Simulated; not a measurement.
# ScB2: elastic constants

Aim: for ScB2, tighten the relaxation for response calculations and get the elastic tensor.

Method: DFT PBE, scalar-relativistic, plane waves, PAW.

1 further run of the same task is left out (set aside as unsound or not needed).

**The experiment to reproduce.**

From a printed reference work, data compilation, for a bulk crystal of ScB2: lattice constant a 3.146 Å; lattice constant c 3.517 Å.

The results are compared with them further down.

### Step 1. The system as given

Symmetry: P6/mmm, No. 191, hexagonal system. The conventional cell has a = 3.143 Å, b = 3.143 Å, c = 3.522 Å, α = 90.00°, β = 90.00°, γ = 120.00°. Around Sc (site symmetry 6/mmm) lie 12 B at 2.53 Å. B (site symmetry -6m2) is surrounded by 3 B at 1.81 Å and 6 Sc at 2.53 Å.

As a file:

```cif
data_structure
_symmetry_space_group_name_H-M 'P6/mmm'
_symmetry_Int_Tables_number 191
_cell_length_a 3.1432
_cell_length_b 3.1432
_cell_length_c 3.5222
_cell_angle_alpha 90.000
_cell_angle_beta 90.000
_cell_angle_gamma 120.000
_cell_volume 30.14
loop_
_atom_site_label
_atom_site_type_symbol
_atom_site_symmetry_multiplicity
_atom_site_Wyckoff_symbol
_atom_site_fract_x
_atom_site_fract_y
_atom_site_fract_z
_atom_site_occupancy
Sc1 Sc 1 a 0.00000 0.00000 0.00000 1
B1 B 2 d 0.33333 0.66667 0.50000 1
```

This cell was relaxed beforehand with the same method: volume 10.05 Å³/atom, gap on the mesh none (metal).

### Step 2. Relaxing to 0.001 eV/Å, with the smearing for a metal

Response runs need a geometry at rest under their own mesh and occupations; hence this stricter relaxation.

input.yaml

```yaml
crystal:
  lattice:
    - [3.1431857121, 0.0, 0.0]
    - [-1.571592856, 2.7220786755, 0.0]
    - [0.0, 0.0, 3.5221639691]
  atoms:
    - { symbol: Sc, position: [0.0, 0.0, 0.0] }
    - { symbol: B, position: [0.3333333333, 0.6666666667, 0.5] }
    - { symbol: B, position: [0.6666666667, 0.3333333333, 0.5] }
basis:
  ecutwfc: 420
kpoints:
  mp_grid: { grid: [15, 15, 12] }
hamiltonian:
  xc: pbe
scf:
  occupations: { method: fermi_dirac, width: 0.15 }
output:
  forces: true
  stress: true
  eigenvalues: true
  write_density: true
  write_potential: true
  elf: true
  volumetric_format: npy
relax:
  adjacent_minimum: "off"
  f_tol: 0.001
  max_steps: 60
  cell: { stress_tol: 0.01 }
```

Run with:

```console
dft run input.yaml --threads 1 --pin off --max-ram 2560MiB --backend cpu --events-out ev --progress --plain --runs-dir out
```

What it wrote (excerpt; [...] marks lines left out):

```text
Warning: RAYON_NUM_THREADS=1 ignored (pool sized by the plan → 1); use --threads N
[...]
Pseudopotentials: kind: paw
Pseudopotential: Sc, paw, valence charge 11, recommended cutoff 420 eV (normal), Sc.paw
Pseudopotential: B, paw, valence charge 3, recommended cutoff 420 eV (normal), B.paw
Functional definition: PBE
[...]
Crystal: 3 atoms, lattice volume = 30.136 Å³
Basis set: ecut = 420 eV, 563 PW (Γ), exchange–correlation on 48×48×48 points (8 copies of the dense FFT grid, shifted against one another)
Bands: 13, of which v1, the nominal top of the filled ones, is band 9 counted from 1 (8 counted from 0)
Symmetry: 24 space group operations
Space group: P6/mmm (ITA 191), of the structure as read, at distance tolerance 3.1e-5 Å
k-points: 189 of 2700
[...]
SCF iter   1: F=—  HF=-2450.202137 eV  |F-HF|=—  |Δ(HF+E_count)|=         —  Δρ=1.96e-3  dr2=1.98e-3  ethr=1.77e-3  ⟨swp⟩=4.3  Hψ=11798  notcnv=0
[...]
relax step   1: F+E_penalty+E_count = -2450.20126920 eV  Δ(F+E_penalty+E_count) = +0.000e0 eV  max|allowed force component| = 2.467e-16 eV/Å  Δτ_max = 0.0000 Å  P = +0.082 GPa  Ω = 30.136 Å³  (6 SCF iters, dr2 threshold 1.00e-7 eV, accepted)
[...]
relax step   4: F+E_penalty+E_count = -2450.20131013 eV  Δ(F+E_penalty+E_count) = -1.343e-6 eV  max|allowed force component| = 5.551e-17 eV/Å  Δτ_max = 0.0000 Å  P = -0.004 GPa  Ω = 30.155 Å³  energy of the carried Pulay correction = -2.279e-5 eV  (7 SCF iters, accepted)
[...]
SCF converged after 8 iterations
Free energy (F): -2450.201340 eV
[...]
E sigma→0 (E₀):  -2450.168109 eV
Entropy (-TS):   -0.066461 eV (-22.154 meV/atom)
Fermi energy:    12.108600 eV
[...]
--- Forces (eV/Å), atoms counted from 1 ---
  atom   1  Sc    -0.00000000     0.00000000     0.00000000
  atom   2  B      0.00000000     0.00000000     0.00000000
  atom   3  B     -0.00000000     0.00000000    -0.00000000
[...]
--- Stress (GPa, compression-positive) ---
       -0.004992      -0.000000      -0.000000
       -0.000000      -0.004992       0.000000
       -0.000000       0.000000       0.000113
  P = ⅓ Tr σ = -0.0033 GPa (-0.033 kbar)
--- Band table (eV; the first three rows and the last of 189) ---
  k-point 0: bands = ["-36.1958", "-14.9190", "-14.6100", "-14.6100", "0.4624", "10.4582", "11.2112", "11.2112", "11.6570", "16.1677", "16.1677", "16.9004", "16.9004"]
[...]
--- Relaxed structure (4 steps of the walk, 4 accepted, 1 SCFs on fresh bases) ---
  F+E_penalty+E_count = -2450.20133980 eV   max|allowed force component| = 5.551e-17 eV/Å   (the final SCF, on the basis selected at the relaxed cell)
  cell:  # Å, volume = 30.1554 Å³
    - [3.1420966276995, -2.8857409242923996e-11, 5.829679915413261e-20]
    - [-1.5710483138247584, 2.721135500747611, -2.914839957660389e-20]
    - [6.532572501324378e-20, -1.634875017318341e-33, 3.5269147768517013]
  atoms:
    - { symbol: Sc, position: [-4.4739463090270967e-35, 1.1792029633070756e-35, 7.594486582694038e-37] }
    - { symbol: B, position: [0.3333333333333333, 0.6666666666666666, 0.5000000000000001] }
    - { symbol: B, position: [0.6666666666666666, 0.33333333333333337, 0.5000000000000001] }
```

Run time: 16 s. Hardware: 1 thread of an x86-64 CPU, shared host; peak memory 0.49 GiB.

Relaxation path:

```
step  energy from step 1 (eV/cell)  largest force component (eV/Å)  pressure (GPa)  volume (Å³)
   1                        0.0000                          0.0000            0.08        30.14
   2                        0.0000                          0.0000           -0.09        30.17
   3                        0.0000                          0.0000           -0.01        30.16
   4                        0.0000                          0.0000            0.00        30.16
   5                       -0.0001                          0.0000            0.00        30.16
```

Step 1 is the start. Step 5 repeats the geometry before it on a plane-wave basis chosen anew for that cell, so its energy need not be comparable with the rows above.

|  | before | after | change |
| --- | --- | --- | --- |
| a (Å) | 3.143 | 3.142 | 0.0 % |
| b (Å) | 3.143 | 3.142 | 0.0 % |
| c (Å) | 3.522 | 3.527 | +0.1 % |
| volume (Å³/atom) | 10.05 | 10.05 | +0.1 % |
| shortest distance (Å) | 1.815 | 1.814 | 0.0 % |
| space group (0.01 Å) | P6/mmm | P6/mmm | same |

Forces and stress were held to the start's 24 operations: a distortion of lower symmetry was not tested.

Density in a lattice plane of the grid's cell (edges 3.14 and 3.14 Å, at 0.500 of the third edge), which holds B.

Values in e/Å³, 12 rows by 12 columns:
```
0.14 0.18 0.27 0.41 0.61 0.76 0.77 0.61 0.41 0.26 0.18 0.14
0.20 0.27 0.39 0.58 0.71 0.76 0.74 0.58 0.39 0.26 0.20 0.18
0.31 0.41 0.58 0.68 0.55 0.55 0.68 0.57 0.41 0.31 0.26 0.26
0.48 0.61 0.71 0.55 0.32 0.54 0.74 0.61 0.49 0.41 0.39 0.41
0.66 0.76 0.76 0.55 0.54 0.75 0.77 0.67 0.61 0.57 0.58 0.61
0.76 0.77 0.74 0.68 0.74 0.77 0.76 0.77 0.74 0.68 0.74 0.77
0.66 0.61 0.58 0.57 0.61 0.67 0.77 0.75 0.54 0.55 0.76 0.76
0.48 0.41 0.39 0.41 0.49 0.61 0.74 0.54 0.32 0.55 0.71 0.61
0.31 0.26 0.26 0.31 0.41 0.57 0.68 0.55 0.55 0.68 0.58 0.41
0.20 0.18 0.20 0.26 0.39 0.58 0.74 0.76 0.71 0.58 0.39 0.27
0.14 0.14 0.18 0.26 0.41 0.61 0.77 0.76 0.61 0.41 0.27 0.18
0.12 0.14 0.20 0.31 0.48 0.66 0.76 0.66 0.48 0.31 0.20 0.14
```
Columns run along the first of these edges and rows up along the second, over one cell in 12 and 12 even steps from the bottom left corner. Atoms in the plane (fractional): B at (0.33, 0.67), B at (0.67, 0.33).

ELF in the same plane.

Values, 12 rows by 12 columns:
```
0.14 0.25 0.43 0.61 0.74 0.80 0.80 0.75 0.62 0.44 0.25 0.15
0.29 0.43 0.54 0.55 0.48 0.45 0.50 0.58 0.55 0.44 0.30 0.25
0.53 0.61 0.55 0.27 0.05 0.05 0.26 0.55 0.61 0.53 0.44 0.44
0.74 0.74 0.48 0.05 0.01 0.11 0.50 0.74 0.73 0.61 0.55 0.62
0.85 0.80 0.45 0.05 0.11 0.46 0.80 0.84 0.74 0.55 0.58 0.75
0.89 0.80 0.50 0.26 0.50 0.80 0.89 0.80 0.50 0.26 0.50 0.80
0.85 0.75 0.58 0.55 0.74 0.84 0.80 0.46 0.11 0.05 0.45 0.80
0.74 0.62 0.55 0.61 0.73 0.74 0.50 0.11 0.01 0.05 0.48 0.74
0.53 0.44 0.44 0.53 0.61 0.55 0.26 0.05 0.05 0.27 0.55 0.61
0.29 0.25 0.30 0.44 0.55 0.58 0.50 0.45 0.48 0.55 0.54 0.43
0.14 0.15 0.25 0.44 0.62 0.75 0.80 0.80 0.74 0.61 0.43 0.25
0.09 0.14 0.29 0.53 0.74 0.85 0.89 0.85 0.74 0.53 0.29 0.14
```
Columns run along the first of these edges and rows up along the second, over one cell in 12 and 12 even steps from the bottom left corner. Atoms in the plane (fractional): B at (0.33, 0.67), B at (0.67, 0.33).

Both are smooth fields of the valence electrons: close to the nuclei they are not physical.

The highest ELF values outside the cores: 0.89 on the B–B line, 0.9 Å from B; 0.68 beside B, off the lines to its neighbours, 1.0 Å from B.

(Continued in part 2 of 2.)
